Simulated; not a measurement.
# Y (101): surface energy and levels, part 3 of 3

Aim: for Y, compute energy, relaxation and work function or band edges of the (101) face.

DFT PBEsol, scalar-relativistic, plane waves, PAW.

### 5 Relaxing the (101) slab

input.yaml reads:

```yaml
crystal:
  lattice:
    - [3.5978211074, 0.0, 0.0]
    - [-1.7989105537, 6.3949825757, 0.0]
    - [0.0, 0.0, 26.3373178121]
  atoms:
    - { symbol: "Y", position: [0.7931509568, 0.5863019135, 0.2847670387] }
    - { symbol: "Y", position: [0.0629334223, 0.1258668445, 0.3019856756] }
    - { symbol: "Y", position: [0.4118457498, 0.8236914995, 0.3880788601] }
    - { symbol: "Y", position: [0.6816282153, 0.3632564305, 0.405297497] }
    - { symbol: "Y", position: [0.0305405428, 0.0610810856, 0.4913906815] }
    - { symbol: "Y", position: [0.3003230083, 0.6006460166, 0.5086093185] }
    - { symbol: "Y", position: [0.6492353358, 0.2984706716, 0.594702503] }
    - { symbol: "Y", position: [0.9190178013, 0.8380356026, 0.6119211399] }
    - { symbol: "Y", position: [0.2679301288, 0.5358602576, 0.6980143244] }
    - { symbol: "Y", position: [0.5377125943, 0.0754251886, 0.7152329613] }
basis:
  ecutwfc: 420
kpoints:
  mp_grid: { grid: [10, 6, 1] }
hamiltonian:
  xc: pbesol
scf:
  occupations: { method: gaussian, width: 0.1 }
output:
  forces: true
  eigenvalues: true
  write_density: true
  write_potential: true
  elf: true
  volumetric_format: npy
relax:
  adjacent_minimum: "off"
  f_tol: 0.02
  max_steps: 60
efield:
  axis: 3
  dipole_correction: true
```

Started as:

```
dft run input.yaml --threads 1 --pin off --max-ram 2560MiB --backend cpu --events-out ev --progress --plain --runs-dir out
```

Output:

```text
Warning: crystal.symmetry: narrowed to the stabiliser of the k-point mesh — unitary ops 2 → 1; excluded 1 operation that carries a point of the 10×6×1 mesh (shift [0, 0, 0]) off the mesh (the run samples exactly the mesh kpoints.mp_grid names, as under crystal.symmetry.detect: false, and its converged state has the mesh's symmetry, not the crystal's; ε∞, the Born charges and the force constants of a linear response (`dielectric:` by the response, `phonons.method: dfpt`) are averaged over those of the crystal's operations that the state keeps within a tolerance, where `mesh_tensors`, `unaveraged_element` or `gamma_mean_max_change_ev_ang2` stands beside them; a row that `dielectric.field_direction` solves alone is averaged likewise, with nothing beside; a Γ-centred mesh of equal divisions is mapped onto itself by every operation and keeps the whole group, as does a half-shifted one under kpoints.further_shifts: images)
Warning: RAYON_NUM_THREADS=1 ignored (pool sized by the plan → 1); use --threads N
Engine: dft, x86_64-unknown-linux-gnu
Pseudopotentials: kind: paw
Pseudopotential: Y, paw, valence charge 11, recommended cutoff 420 eV (normal), Y.paw
Functional definition: PBEsol
  exchange = pbesol_x
  correlation = pbesol_c
Crystal: 10 atoms, lattice volume = 605.969 Å³
Basis set: ecut = 420 eV, 11747 PW (Γ), exchange–correlation on 50×90×360 points (8 copies of the dense FFT grid, shifted against one another)
Bands: 66, of which v1, the nominal top of the filled ones, is band 55 counted from 1 (54 counted from 0)
Symmetry: 1 space group operations
k-points: 32 of 60 (time reversal used)
Non-local potential: Y, projectors of the file, l = 0: 3, l = 1: 2, l = 2: 2, l = 3: 1
PAW form: soft (Blöchl's): semilocal exchange-correlation on the pseudo side does not see the compensation charge
PAW frozen core: Y, regenerated for the run's functional, and the local potential with it (the file was generated under x = pbe(κ = 0.804, μ = 0.2195149727645171), c = pbe(β = 0.06672455060314922))
PAW one-centre angular grid: Y, 590 points (default); XC on 64 Gauss nodes
Initial density: superposition of atomic densities (neutral atoms: chi_scale 0, normalization atom), corrected by the library's trained network
Initial wavefunctions: pseudopotential atomic-orbital guess
Functional: x = pbesol(κ = 0.804, μ = 0.12345679012345678), c = pbesol(β = 0.046)
SCF iter   1: F=—  HF=-37947.576706 eV  |F-HF|=—  |Δ(HF+E_count)|=         —  Δρ=3.68e-3  dr2=1.09e0  ethr=1.77e-3  p=-0.000 e·Å  D=-8.58e-13 V/Å  ΔV_dip=0.00 eV  dr2_dipole=3.38e-7  V_vac-E_F(+/−)=3.10/3.10 eV  ⟨swp⟩=9.6  Hψ=9847  notcnv=0
efield: sawtooth ramp at fractional position 0.9500 (placed from the atoms, in the widest stretch of the axis that holds none; the zero of the levels goes with the place), width 0.1000; the density the first Hamiltonian is built on has a dipole p = -0.000 e·Å; the dipole correction subtracts the counter field D = -8.58e-13 V/Å, which shifts the + side's vacuum level by +0.00 eV against the − side's; the planar-averaged density in the ramp window peaks in size at 1.5e-4 e/Å³
preconditioner: auto → LDOS  [metal: Δε(μ)=0.002 eV  Ē_g=1.879 eV  σ=0.100 eV  W_gap=0.01  n_scr=92 (ndim 8)  ℏωp=8.3 eV  f_vac=0.408  D(μ)=21.48/eV (n_scr^D=180)  β→1.0]
SCF iter   2: F=—  HF=-37947.552043 eV  |F-HF|=—  |Δ(HF+E_count)|=   2.47e-2  Δρ=1.19e-3  dr2=1.97e-2  ethr=9.88e-4  p=0.000 e·Å  D=3.51e-6 V/Å  ΔV_dip=-0.00 eV  dr2_dipole=2.27e-6  V_vac-E_F(+/−)=3.24/3.24 eV  ⟨swp⟩=1.2  Hψ=2439  notcnv=0  defer=5
SCF iter   3: F=—  HF=-37947.552239 eV  |F-HF|=—  |Δ(HF+E_count)|=   1.96e-4  Δρ=5.56e-4  dr2=1.33e-2  ethr=1.79e-5  p=-0.000 e·Å  D=-9.28e-7 V/Å  ΔV_dip=0.00 eV  dr2_dipole=9.61e-10  V_vac-E_F(+/−)=3.23/3.23 eV  ⟨swp⟩=2.1  Hψ=3527  notcnv=0  defer=5
SCF iter   4: F=—  HF=-37947.551888 eV  |F-HF|=—  |Δ(HF+E_count)|=   3.51e-4  Δρ=2.51e-4  dr2=3.86e-3  ethr=1.21e-5  p=-0.000 e·Å  D=-2.60e-6 V/Å  ΔV_dip=0.00 eV  dr2_dipole=1.37e-8  V_vac-E_F(+/−)=3.23/3.23 eV  ⟨swp⟩=2.1  Hψ=2718  notcnv=0  defer=5
SCF iter   5: F=—  HF=-37947.551783 eV  |F-HF|=—  |Δ(HF+E_count)|=   1.04e-4  Δρ=6.42e-5  dr2=2.00e-4  ethr=3.50e-6  p=-0.000 e·Å  D=-1.71e-6 V/Å  ΔV_dip=0.00 eV  dr2_dipole=1.19e-8  V_vac-E_F(+/−)=3.23/3.23 eV  ⟨swp⟩=1.0  Hψ=2078  notcnv=0  defer=4
SCF iter   6: F=-37947.551795 eV  HF=-37947.551796 eV  |F-HF|=8.05e-7  |Δ(HF+E_count)|=   1.22e-5  Δρ=1.81e-5  dr2=4.68e-6  ethr=9.09e-9  p=-0.000 e·Å  D=-8.09e-7 V/Å  ΔV_dip=0.00 eV  dr2_dipole=3.96e-10  V_vac-E_F(+/−)=3.22/3.22 eV  ⟨swp⟩=27.2  Hψ=21579  notcnv=0
WARN: efield: at this solve's end the planar-averaged density reaches 1.38e-5 e/Å³ inside the ramp window [0.9120, 0.0880] (bound 1e-5 e/Å³); the window's nearer edge stands 5.18 Å from this solve's nearest atom along the axis. Its work functions, free energy, forces, stress, dipole, levels and responses can be off, and this figure does not tell by how much. A short vacuum, a low `basis.ecutwfc` or `basis.ecutrho_ratio` and negative occupations (`scf.occupations.method`) can put density there. See the manual's quickstart, § The vacuum guard
SCF 1 converged in 6 iterations: F = -37947.551795 eV  dr2 = 4.68e-6
relax step   1: F+E_penalty+E_count = -37947.55179474 eV  Δ(F+E_penalty+E_count) = +0.000e0 eV  max|allowed force component| = 3.270e-1 eV/Å  Δτ_max = 0.0000 Å  (6 SCF iters, dr2 threshold 1.00e-5 eV, accepted)
[... 14 lines left out ...]
relax step   2: F+E_penalty+E_count = -37947.63330598 eV  Δ(F+E_penalty+E_count) = -8.151e-2 eV  max|allowed force component| = 6.735e-2 eV/Å  Δτ_max = 0.1433 Å  (7 SCF iters, dr2 threshold 6.68e-6 eV, accepted)
[... 12 lines left out ...]
relax step   3: F+E_penalty+E_count = -37947.63557598 eV  Δ(F+E_penalty+E_count) = -2.270e-3 eV  max|allowed force component| = 6.555e-3 eV/Å  Δτ_max = 0.0151 Å  (8 SCF iters, accepted)
WARN: The output density's exchange-correlation potential varies sharply where the density is thin. Do not read a vacuum level from v_tot or v_xc, or from such a field of the output density. On a cell that repeats whose density bears no net charge and no dipole along the vacuum's axis use v_es (v_loc + v_h of the components); under efield.dipole_correction with no amplitude use v_es + v_field, which holds any external_charges[].barrier, or the levels of the report's work_function block, which leave it out; under a non-zero efield.amplitude the vacuum is tilted and has no level; on a cell that repeats and bears such a dipole with no correction it is tilted too, and efield.dipole_correction with no amplitude gives each side of its ramp a level where efield: is served; in a cell that repeats whose density bears a net charge (total_charge, or a fill off its count) it is curved and has none; of a slab under crystal.periodic whose density bears no net charge use v_es, which has a level on each side, short of where the two are joined; of another it falls or rises all the way out and has none; of a slab beside external_charges read slab_vacuum_level instead, which it has where they leave it neutral. The grid or the basis barely resolves most such structure, and the values can differ between equally converged runs; as a rule a tighter scf.convergence.dr2_threshold does not remove it. Where the density itself ripples (under the LDA too) a higher basis.ecutwfc lessens it. The files hold the spikes' plane waves up to the density's cutoff. Files: v_tot_of_output_density and the like, and their columns of v_z.tsv (output.write_potential); v_xc_of_output_density and the like, and their columns of v_comp_z.tsv (output.write_potential_components). Measured: with its Gaussian average of σ = 0.25 Å subtracted twice, the exchange-correlation potential is over 0.1 eV at 3658 of the grid points where the equally averaged density (valence and model cores) is under 1e-3 e/Å³, and 0.754 eV at the most among them, at an averaged density of 2.4e-7 e/Å³. The input density's (outcome.potential() and, of a run that writes arrays, v_tot and v_xc) is over 0.1 eV, so measured, at 844 points of its own thin density, 0.532 eV at the most. See output.write_potential in the manual, Limitations
SCF converged after 8 iterations
Free energy (F): -37947.635576 eV
Harris-Foulkes:  -37947.635576 eV  (|F-HF|=8.41e-9)
Internal energy: -37947.524344 eV  (E = F + TS)
E sigma→0 (E₀):  -37947.579960 eV
Entropy (-TS):   -0.111232 eV (-11.123 meV/atom)
Fermi energy:    3.615051 eV
Dipole field:    D = 0.000001 V/Å  (p = 0.000003 e·Å, saw-weighted, corrected)
Work function:   Φ+ = 3.1951 eV   Φ− = 3.1951 eV
Levels:          The Fermi level and band energies are counted from a zero that moves with the ramp; work functions are not
Vacuum region:   at the solve's end the planar-averaged density reaches 1.06e-5 e/Å³ inside the ramp window [0.9120, 0.0880] (bound 1e-5 e/Å³)
--- Per-component energies (eV) ---
  E_band       = -1841.479901
  E_kinetic    = 3047.980601
  E_local      = -57754.628608  (includes V_loc(G=0)·N_el)
  E_nonlocal   = 519.797085
  E_hartree    = 27433.862162
  E_xc         = -1712.018486
  E_vxc        = -1974.933319  (∫ρ·V_xc dr)
  E_paw        = -27735.039931  (= ΣΔE_a)
  E_vpaw       = -547.424062  (= ΣTr[D̂ρ^β])
  E_aug_tail   = 0.000023  (compensation charges beyond the density's cutoff)
  E_efield     = 0.000000  (sawtooth field / dipole correction)
  E_vefield    = 0.000000  (∫n·V_field dr)
  E_ewald      = 18251.035082
  E_core_change = 1.487728  (= ΣΔE_core)
  E_smearing   = -0.111232  (= −TS)
  E_closure    = -0.000000  (closes the sum)
  Σ components = -37947.635576   (vs F -37947.635576, Δ=0.00e0)
--- Forces (eV/Å), atoms counted from 1 ---
  atom   1  Y      0.00017681     0.00028316     0.00644715
  atom   2  Y     -0.00007925     0.00367551     0.00166749
  atom   3  Y      0.00012267    -0.00027521    -0.00654601
  atom   4  Y     -0.00001169     0.00172970    -0.00317112
  atom   5  Y      0.00035573    -0.00210108     0.00107796
  atom   6  Y     -0.00035589     0.00210333    -0.00108399
  atom   7  Y      0.00001132    -0.00174045     0.00317244
  atom   8  Y     -0.00012246     0.00028513     0.00655509
  atom   9  Y      0.00007952    -0.00366312    -0.00166668
  atom  10  Y     -0.00017660    -0.00029718    -0.00645321
  max |Σ_I F_I| component: 8.73e-7 eV/Å
--- Band table (eV; the first three rows and the last of 32) ---
  k-point 0: bands = ["-39.2992", "-39.2992", "-39.0826", "-39.0826", "-38.8131", "-38.7579", "-38.6728", "-38.6662", "-38.6189", "-38.6188", "-19.4895", "-19.4883", "-19.4347", "-19.4317", "-19.2627", "-19.2564", "-19.1487", "-19.1487", "-19.1312", "-19.0068", "-19.0021", "-18.9667", "-18.9445", "-18.9149", "-18.9149", "-18.8809", "-18.7029", "-18.6984", "-18.6829", "-18.6691", "-18.6642", "-18.6073", "-18.6008", "-18.5668", "-18.5451", "-18.5442", "-18.4833", "-18.4771", "-18.4732", "-18.4525", "-0.9133", "-0.3550", "0.4306", "1.2557", "1.7628", "1.8167", "2.0052", "2.1397", "2.3063", "2.4683", "3.3548", "3.4587", "3.6464", "3.7258", "3.7447", "3.8718", "4.0557", "4.0570", "4.1752", "4.3574", "4.6500", "4.8026", "4.9529", "5.0558", "5.1435", "5.2101"]
[... 3 lines left out ...]
--- Relaxed structure (3 steps of the walk, 3 accepted, 0 SCFs on fresh bases) ---
  F+E_penalty+E_count = -37947.63557598 eV   max|allowed force component| = 6.555e-3 eV/Å
  atoms:
    - { symbol: Y, position: [0.7949913878740076, 0.5882883772665654, 0.2899622746917095] }
    - { symbol: Y, position: [0.06740013045788834, 0.13406235400526575, 0.3057103781490288] }
    - { symbol: Y, position: [0.4141210697072539, 0.8264842340646982, 0.38740736543206744] }
    - { symbol: Y, position: [0.6815077494130843, 0.36314977028564016, 0.405366414307678] }
    - { symbol: Y, position: [0.030221472745065307, 0.05894303662970905, 0.49095158616976703] }
    - { symbol: Y, position: [0.30064205424554225, 0.6027838995461493, 0.5090484164512916] }
    - { symbol: Y, position: [0.6493560246081707, 0.2985776536896817, 0.5946335933497683] }
    - { symbol: Y, position: [0.9167422760615618, 0.8352424996628404, 0.6125926123205672] }
    - { symbol: Y, position: [0.26346330935655404, 0.5276645625937559, 0.6942896258905537] }
    - { symbol: Y, position: [0.5358722808308717, 0.07343912285569452, 0.7100377332375685] }
```

It took 9.4 min on 1 thread of AMD EPYC 7R43 (Zen 3), shared host; peak memory 1.2 GiB.

Step by step:

| step | E - E(step 1) (eV/cell) | largest force component (eV/Å) |
| --- | --- | --- |
| 1 | 0.0000 | 0.3270 |
| 2 | -0.0815 | 0.0673 |
| 3 | -0.0838 | 0.0066 |

Step 1 is the start.

This gives work function 3.20 eV.

Plane-averaged electrostatic potential energy of an electron across the slab, counted from the Fermi level:

(z (Å), V (eV)): (1.76, 3.19), (2.34, 3.19), (2.63, 3.19), (3.22, 3.19), (3.51, 3.19), (4.10, 3.17), (4.68, 3.12), (4.97, 3.05), (5.56, 2.73), (5.85, 2.38), (6.44, 0.76), (7.02, -4.28), (7.32, -8.26), (7.90, -12.15), (8.19, -10.07), (8.78, -2.56), (9.07, -0.72), (9.66, -4.27), (10.24, -11.02), (10.53, -11.56), (11.12, -5.65), (11.41, -2.26), (12.00, -0.77), (12.58, -6.94), (12.88, -10.40), (13.46, -10.40), (13.75, -6.94), (14.34, -0.77), (14.92, -2.26), (15.22, -5.65), (15.80, -11.56), (16.10, -11.02), (16.68, -4.27), (17.27, -0.72), (17.56, -2.56), (18.14, -10.07), (18.44, -12.15), (19.02, -8.26), (19.31, -4.28), (19.90, 0.76), (20.48, 2.38), (20.78, 2.73), (21.36, 3.05), (21.66, 3.12), (22.24, 3.17), (22.83, 3.19), (23.12, 3.19), (23.70, 3.19), (24.00, 3.19), (24.58, 3.19)

Density in a lattice plane of the grid's cell (edges 3.60 and 26.34 Å, at 0.059 of the third edge), which holds Y.

Values in e/Å³, 12 rows by 6 columns:
```
0.00 0.00 0.00 0.00 0.00 0.00
0.00 0.00 0.00 0.00 0.00 0.00
0.05 0.05 0.14 0.38 0.22 0.06
0.10 0.11 0.16 0.27 0.20 0.12
0.11 0.10 0.10 0.11 0.10 0.10
3.67 3.02 0.31 0.10 0.15 1.67
0.10 0.10 0.10 0.11 0.10 0.10
0.96 0.54 0.15 0.12 0.12 0.31
0.04 0.04 0.03 0.03 0.03 0.03
0.00 0.00 0.00 0.00 0.00 0.00
0.00 0.00 0.00 0.00 0.00 0.00
0.00 0.00 0.00 0.00 0.00 0.00
```
Columns run along the first of these edges and rows up along the second, over one cell in 6 and 12 even steps from the bottom left corner. Atoms in the plane (fractional): Y at (0.03, 0.49), Y at (0.54, 0.71).

ELF in the same plane.

Ten even steps from '0' (0.00) to '9' (0.85):
```
000000
000000
000000
110000
311530
319792
454345
112222
224653
793219
422741
973126
113641
992318
001320
000110
000000
000000
000000
000000
```
Columns run along the first of these edges and rows up along the second, over one cell in 6 and 20 even steps from the bottom left corner. Atoms in the plane (fractional): Y at (0.03, 0.49), Y at (0.54, 0.71).

Both are smooth fields of the valence electrons: close to the nuclei they are not physical.

Maxima of ELF outside the ion cores: 0.81 between the atoms, 2.3 Å from Y; 0.76 outside the outer layer, 2.3 Å from Y.

### 6 What the (101) slab gives

γ = (E_slab − N E_bulk) / (2A); here N = 10 and A = 23.01 Å².

|  | as cut | relaxed |
| --- | --- | --- |
| surface energy, mean of both faces | 1.12 J/m² | 1.10 J/m² |
| work function | 3.22 eV | 3.20 eV |
| dipole along +c (e·Å/cell) | 0.000 | 0.000 |

How the layers moved (bottom to top):

| plane | atoms | spacing to the next, as cut (Å) | relaxed (Å) | change (%) | rumpling (Å) |
| --- | --- | --- | --- | --- | --- |
| 1 | Y | 0.453 | 0.415 | -8.5 | 0.000 |
| 2 | Y | 2.267 | 2.152 | -5.1 | 0.000 |
| 3 | Y | 0.453 | 0.473 | +4.3 | 0.000 |
| 4 | Y | 2.267 | 2.254 | -0.6 | 0.000 |
| 5 | Y | 0.453 | 0.477 | +5.1 | 0.000 |
| 6 | Y | 2.267 | 2.254 | -0.6 | 0.000 |
| 7 | Y | 0.453 | 0.473 | +4.3 | 0.000 |
| 8 | Y | 2.267 | 2.152 | -5.1 | 0.000 |
| 9 | Y | 0.453 | 0.415 | -8.5 | 0.000 |
| 10 | Y |  |  |  | 0.000 |

### 7 What came out

The summary covers parts 1 to 3.

| quantity | value |
| --- | --- |
| surface energy, (101), cut with Y on top | 1.10 J/m² |
| work function, (101), cut with Y on top | 3.20 eV |

What this shows: The outermost spacing of (101) contracts by 8.5 %, and relaxation gains 0.029 J/m² a face. In some runs the vacuum holds more charge than the dipole correction wants, so vacuum levels can be off.
